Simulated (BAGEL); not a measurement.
**HF/aug-cc-pVDZ (density fitting with cc-pvqz-jkfit) run of BF3 (boron trifluoride)**

Aim: the vertical electron affinity of BF3 (boron trifluoride) at HF/aug-cc-pVDZ (density fitting with cc-pvqz-jkfit), from 2 runs. 

The results are computed with BAGEL 1.2.2.

**Experimental background.**

Boron trifluoride is a planar molecule of $D_{3h}$ symmetry. A compiled B–F distance, obtained from electron diffraction and infrared data, is $1.313$ Å [8].

Compiled vibrational fundamentals for the isotopologue $^{10}$BF$_3$ are $888\ \mathrm{cm^{-1}}$ for $\nu_1$ ($A_1'$), $718\ \mathrm{cm^{-1}}$ for $\nu_2$ ($A_2''$), $1505\ \mathrm{cm^{-1}}$ for $\nu_3$ ($E'$) and $482\ \mathrm{cm^{-1}}$ for $\nu_4$ ($E'$) [6]. In absolute terms the boron mass matters most for $\nu_3$, which lies some $50\ \mathrm{cm^{-1}}$ lower in the more abundant $^{11}$BF$_3$, whereas $\nu_1$ leaves the boron atom at rest and is almost unaffected. Compared with a static calculation, vibrational averaging lengthens the bond by a few thousandths of an ångström, and anharmonicity places the fundamentals about 1–2 % below the harmonic wavenumbers.

The compiled enthalpy of formation of the gas from the elements is $-271.082\ \mathrm{kcal\,mol^{-1}}$ at 0 K [1] and $-1135.95 \pm 0.8\ \mathrm{kJ\,mol^{-1}}$ at 298.15 K [2]. The standard molar entropy of the gas at 298.15 K is given as $254.12\ \mathrm{J\,mol^{-1}\,K^{-1}}$ [5].

Compiled ionisation energies from ultraviolet photoelectron spectroscopy cover four bands. The first, assigned to $1a_2'$, has an adiabatic energy of $15.57 \pm 0.02$ eV and a vertical energy of $15.95 \pm 0.02$ eV [4]. In the same order, the values are $16.30 \pm 0.01$ and $16.67 \pm 0.01$ eV for $1e''$, $16.92 \pm 0.01$ and $17.14 \pm 0.01$ eV for $3e'$, and $18.98 \pm 0.01$ and $19.13 \pm 0.02$ eV for $1a_2''$ [4]. The assignment of the first three bands is disputed: another study gives them to $3e'$, $1a_2'$ and $1e''$, in that order [4]. The gap between adiabatic and vertical energies narrows from $0.38$ eV in the first band to $0.15$ eV in the last.

Vacuum-ultraviolet absorption was measured with synchrotron radiation on gas enriched in $^{10}$B, at pressures up to 101 kPa; the uncertainty of $\pm 0.25$ nm on each peak reflects the spectrometer resolution [3]. The absorption in this range is very weak. Peaks occur at $137.88$, $139.41$ and $140.76$ nm in one band, and at $154.56$, $157.37$ and $159.95$ nm in a second [3]. A third band has peaks at $193.97$, $195.59$, $197.04$, $198.62$, $200.16$, $201.70$ and $203.37$ nm, tentatively read as a vibrational series of a transition that changes the molecular symmetry [3]. Neighbouring peaks in this band are about $0.05$ eV apart; if the reading is right, they mark vibronic levels, and no single one gives the vertical excitation energy. At shorter wavelengths, earlier work quoted in the same paper found its longest-wavelength distinctive feature at 95 nm, with a peak cross section of 45 Mb [3].

The compiled average dipole polarizability of the ground state is $3.31 \times 10^{-24}\ \mathrm{cm^3}$ [7]. This is well above the usual electronic polarizability, about $2.4 \times 10^{-24}\ \mathrm{cm^3}$, and is unsuited to comparison with a purely electronic result.

Compiled nuclear magnetic resonance data give a $^{19}$F shift of $-131$ ppm relative to CFCl$_3$, a $^{11}$B shift of $10$ ppm relative to Et$_2$O·BF$_3$, and a one-bond $^{11}$B–$^{19}$F coupling of $15$ Hz [9].

Sources

[1] a printed reference work, on thermochemical data of barium, beryllium, bismuth, boron compounds
[2] a printed reference work, on standard thermochemical values of elements and compounds
[3] "High-resolution, vacuum-ultraviolet absorption spectrum of boron trifluoride" (2014, arXiv:1410.4737)
[4] a printed reference work, on ultraviolet photoelectron ionization energies of small molecules
[5] a printed reference work, on thermodynamic functions of common elements and compounds
[6] a printed reference work, on vibrational frequencies of planar XY3 molecules and ions
[7] a printed reference work, on average electric dipole polarizabilities of molecules
[8] a printed reference work, on gas-phase structures of small inorganic molecules
[9] a printed reference work, on NMR chemical shifts and coupling constants of heteronuclei

This is context; the session makes no direct comparison.

**1. The structure to begin with**

The species is BF3 (4 atoms), meant as a singlet with charge 0. SMILES: `FB(F)F`. Geometry: relaxed at PBE0-D4/def2-TZVP.

Bond lengths: F1–B2 1.311 Å, B2–F3 1.311 Å, B2–F4 1.311 Å. Angles: F1–B2–F3 120.0°, F1–B2–F4 120.0°, F3–B2–F4 120.0°.

**2. A single-point energy at HF/aug-cc-pVDZ (density fitting with cc-pvqz-jkfit)**

calc.json reads:

```json
{ "bagel": [

{
  "title": "molecule",
  "basis": "aug-cc-pvdz.json",
  "df_basis": "cc-pvqz-jkfit",
  "angstrom": true,
  "geometry": [
    { "atom": "F", "xyz": [    0.543870,    0.210740,    1.174280 ] },
    { "atom": "B", "xyz": [    0.000020,    0.000000,    0.000010 ] },
    { "atom": "F", "xyz": [   -0.265170,   -1.223510,   -0.389620 ] },
    { "atom": "F", "xyz": [   -0.278730,    1.012770,   -0.784660 ] }
  ]
},
{
  "title": "hf",
  "charge": 0
},
{
  "title": "print",
  "file": "orbitals.molden",
  "orbitals": true
}

]}
```

The basis set aug-cc-pVDZ is read from a file made from the Basis Set Exchange's data (not shown).

On the command line:

```
$ BAGEL_NUM_THREADS=1 BAGEL calc.json > calc.out
```

The program printed:

```text
* using 1 threads per process

  ===============================================================
  ===============================================================

  *** Geometry ***

  { "atom" : "F", "xyz" : [      1.027765,      0.398241,      2.219068 ] },
  { "atom" : "B", "xyz" : [      0.000038,      0.000000,      0.000019 ] },
  { "atom" : "F", "xyz" : [     -0.501099,     -2.312099,     -0.736275 ] },
  { "atom" : "F", "xyz" : [     -0.526723,      1.913858,     -1.482793 ] },

  Number of auxiliary basis functions:      424

  Since a DF basis is specified, we compute 2- and 3-index integrals:
    o Being stored without compression. Storage requirement is 0.029 GB

  Number of basis functions:       92
  Number of electrons      :       32

    * METHOD: MOLECULE                             0.17

  *** RHF ***

  === Nuclear Repulsion ===
   111.1091462708

      * DIIS with orbital gradients will be used.

  === RHF iteration (aug-cc-pvdz.json) ===
      0       -322.88032676          0.02018286           0.05
      1       -323.10734159          0.01474267           0.05
      2       -323.22171499          0.00144015           0.05
      3       -323.22268648          0.00022149           0.05
      4       -323.22271029          0.00004439           0.05
      5       -323.22271184          0.00000675           0.05
      6       -323.22271189          0.00000161           0.04
      7       -323.22271189          0.00000023           0.05
      8       -323.22271189          0.00000005           0.05
      9       -323.22271189          0.00000001           0.05
    * SCF iteration converged.

    * Permanent dipole moment:
           (   -0.000072,    -0.000003,    -0.000036) a.u.

    * METHOD: HF                                   0.57

    * METHOD: PRINT                                0.02

  ===============================================================
```

It took 0.91 s on 1 thread of Arm Neoverse V1, shared host; peak memory 0.098 GiB.

**3. The doublet anion**

hf.json reads:

```json
{ "bagel": [

{
  "title": "molecule",
  "basis": "aug-cc-pvdz.json",
  "df_basis": "cc-pvqz-jkfit",
  "angstrom": "true",
  "geometry": [
    { "atom": "F", "xyz": [       0.543870,       0.210740,       1.174280 ] },
    { "atom": "B", "xyz": [       0.000020,       0.000000,       0.000010 ] },
    { "atom": "F", "xyz": [      -0.265170,      -1.223510,      -0.389620 ] },
    { "atom": "F", "xyz": [      -0.278730,       1.012770,      -0.784660 ] }
  ]
},

{
  "title": "uhf",
  "charge": -1,
  "nopen": 1
},

{
  "title": "print",
  "file": "orbitals.molden",
  "orbitals": "true"
}

]}
```

The basis set aug-cc-pVDZ is read from a file made from the Basis Set Exchange's data (not shown).

On the command line:

```
$ BAGEL_NUM_THREADS=1 BAGEL hf.json > hf.out
```

The program printed:

```text
* using 1 threads per process

  ===============================================================
  ===============================================================

  *** Geometry ***

  { "atom" : "F", "xyz" : [      1.027765,      0.398241,      2.219068 ] },
  { "atom" : "B", "xyz" : [      0.000038,      0.000000,      0.000019 ] },
  { "atom" : "F", "xyz" : [     -0.501099,     -2.312099,     -0.736275 ] },
  { "atom" : "F", "xyz" : [     -0.526723,      1.913858,     -1.482793 ] },

  Number of auxiliary basis functions:      424

  Since a DF basis is specified, we compute 2- and 3-index integrals:
    o Being stored without compression. Storage requirement is 0.029 GB

  Number of basis functions:       92
  Number of electrons      :       32

    * METHOD: MOLECULE                             0.17

  *** Open-shell HF ***

  === Nuclear Repulsion ===
   111.1091462708

      * DIIS with orbital gradients will be used.

  === UHF iteration (aug-cc-pvdz.json) ===
      0       -322.54540093          0.04664337           0.09
      1       -322.95098092          0.03877295           0.10
      2       -323.10311065          0.01913340           0.10
      3       -323.17160178          0.00241405           0.10
      4       -323.17380664          0.00081201           0.09
      5       -323.17432248          0.00017595           0.10
      6       -323.17438011          0.00002796           0.09
      7       -323.17438205          0.00000465           0.10
      8       -323.17438217          0.00000080           0.10
      9       -323.17438218          0.00000027           0.10
     10       -323.17438219          0.00000015           0.10
     11       -323.17438219          0.00000014           0.10
     12       -323.17438219          0.00000014           0.10
     13       -323.17438219          0.00000014           0.10
     14       -323.17438219          0.00000014           0.10
     15       -323.17438219          0.00000013           0.10
     16       -323.17438219          0.00000012           0.10
     17       -323.17438219          0.00000009           0.10
     18       -323.17438219          0.00000008           0.10
     19       -323.17438219          0.00000007           0.10
     20       -323.17438219          0.00000006           0.10
     21       -323.17438219          0.00000004           0.10
     22       -323.17438219          0.00000003           0.10
     23       -323.17438219          0.00000002           0.10
     24       -323.17438219          0.00000001           0.10
     25       -323.17438219          0.00000001           0.10
    * SCF iteration converged.

    * S^2 (UHF) is 0.7503

    * Permanent dipole moment:
           (   -0.006502,     0.000550,     0.003609) a.u.

    * METHOD: UHF                                  2.69

    * METHOD: PRINT                                0.02

  ===============================================================
```

Run time: 3 s. Hardware: 1 thread of Arm Neoverse V1, shared host; peak memory 0.098 GiB.

**4. Summary of results**

At HF/aug-cc-pVDZ (density fitting with cc-pvqz-jkfit):

| quantity | value |
| --- | --- |
| singlet BF3: total energy | -323.22271 Eh |
| singlet BF3: dipole moment | 0.00 D |
| singlet BF3: HOMO energy | -18.09 eV |
| singlet BF3: LUMO energy | 1.33 eV |
| singlet BF3: HOMO–LUMO gap | 19.42 eV |
| doublet anion: total energy | -323.17438 Eh |
| doublet anion: ⟨S²⟩ | 0.750 |
| vertical electron affinity (to the doublet anion) | -1.315 eV |

**Reading.** The anion lies 1.32 eV (127 kJ/mol) above the neutral: the electron isn't bound at this level, and such a value depends on the basis. Hartree–Fock misses the correlation that binds many anions.
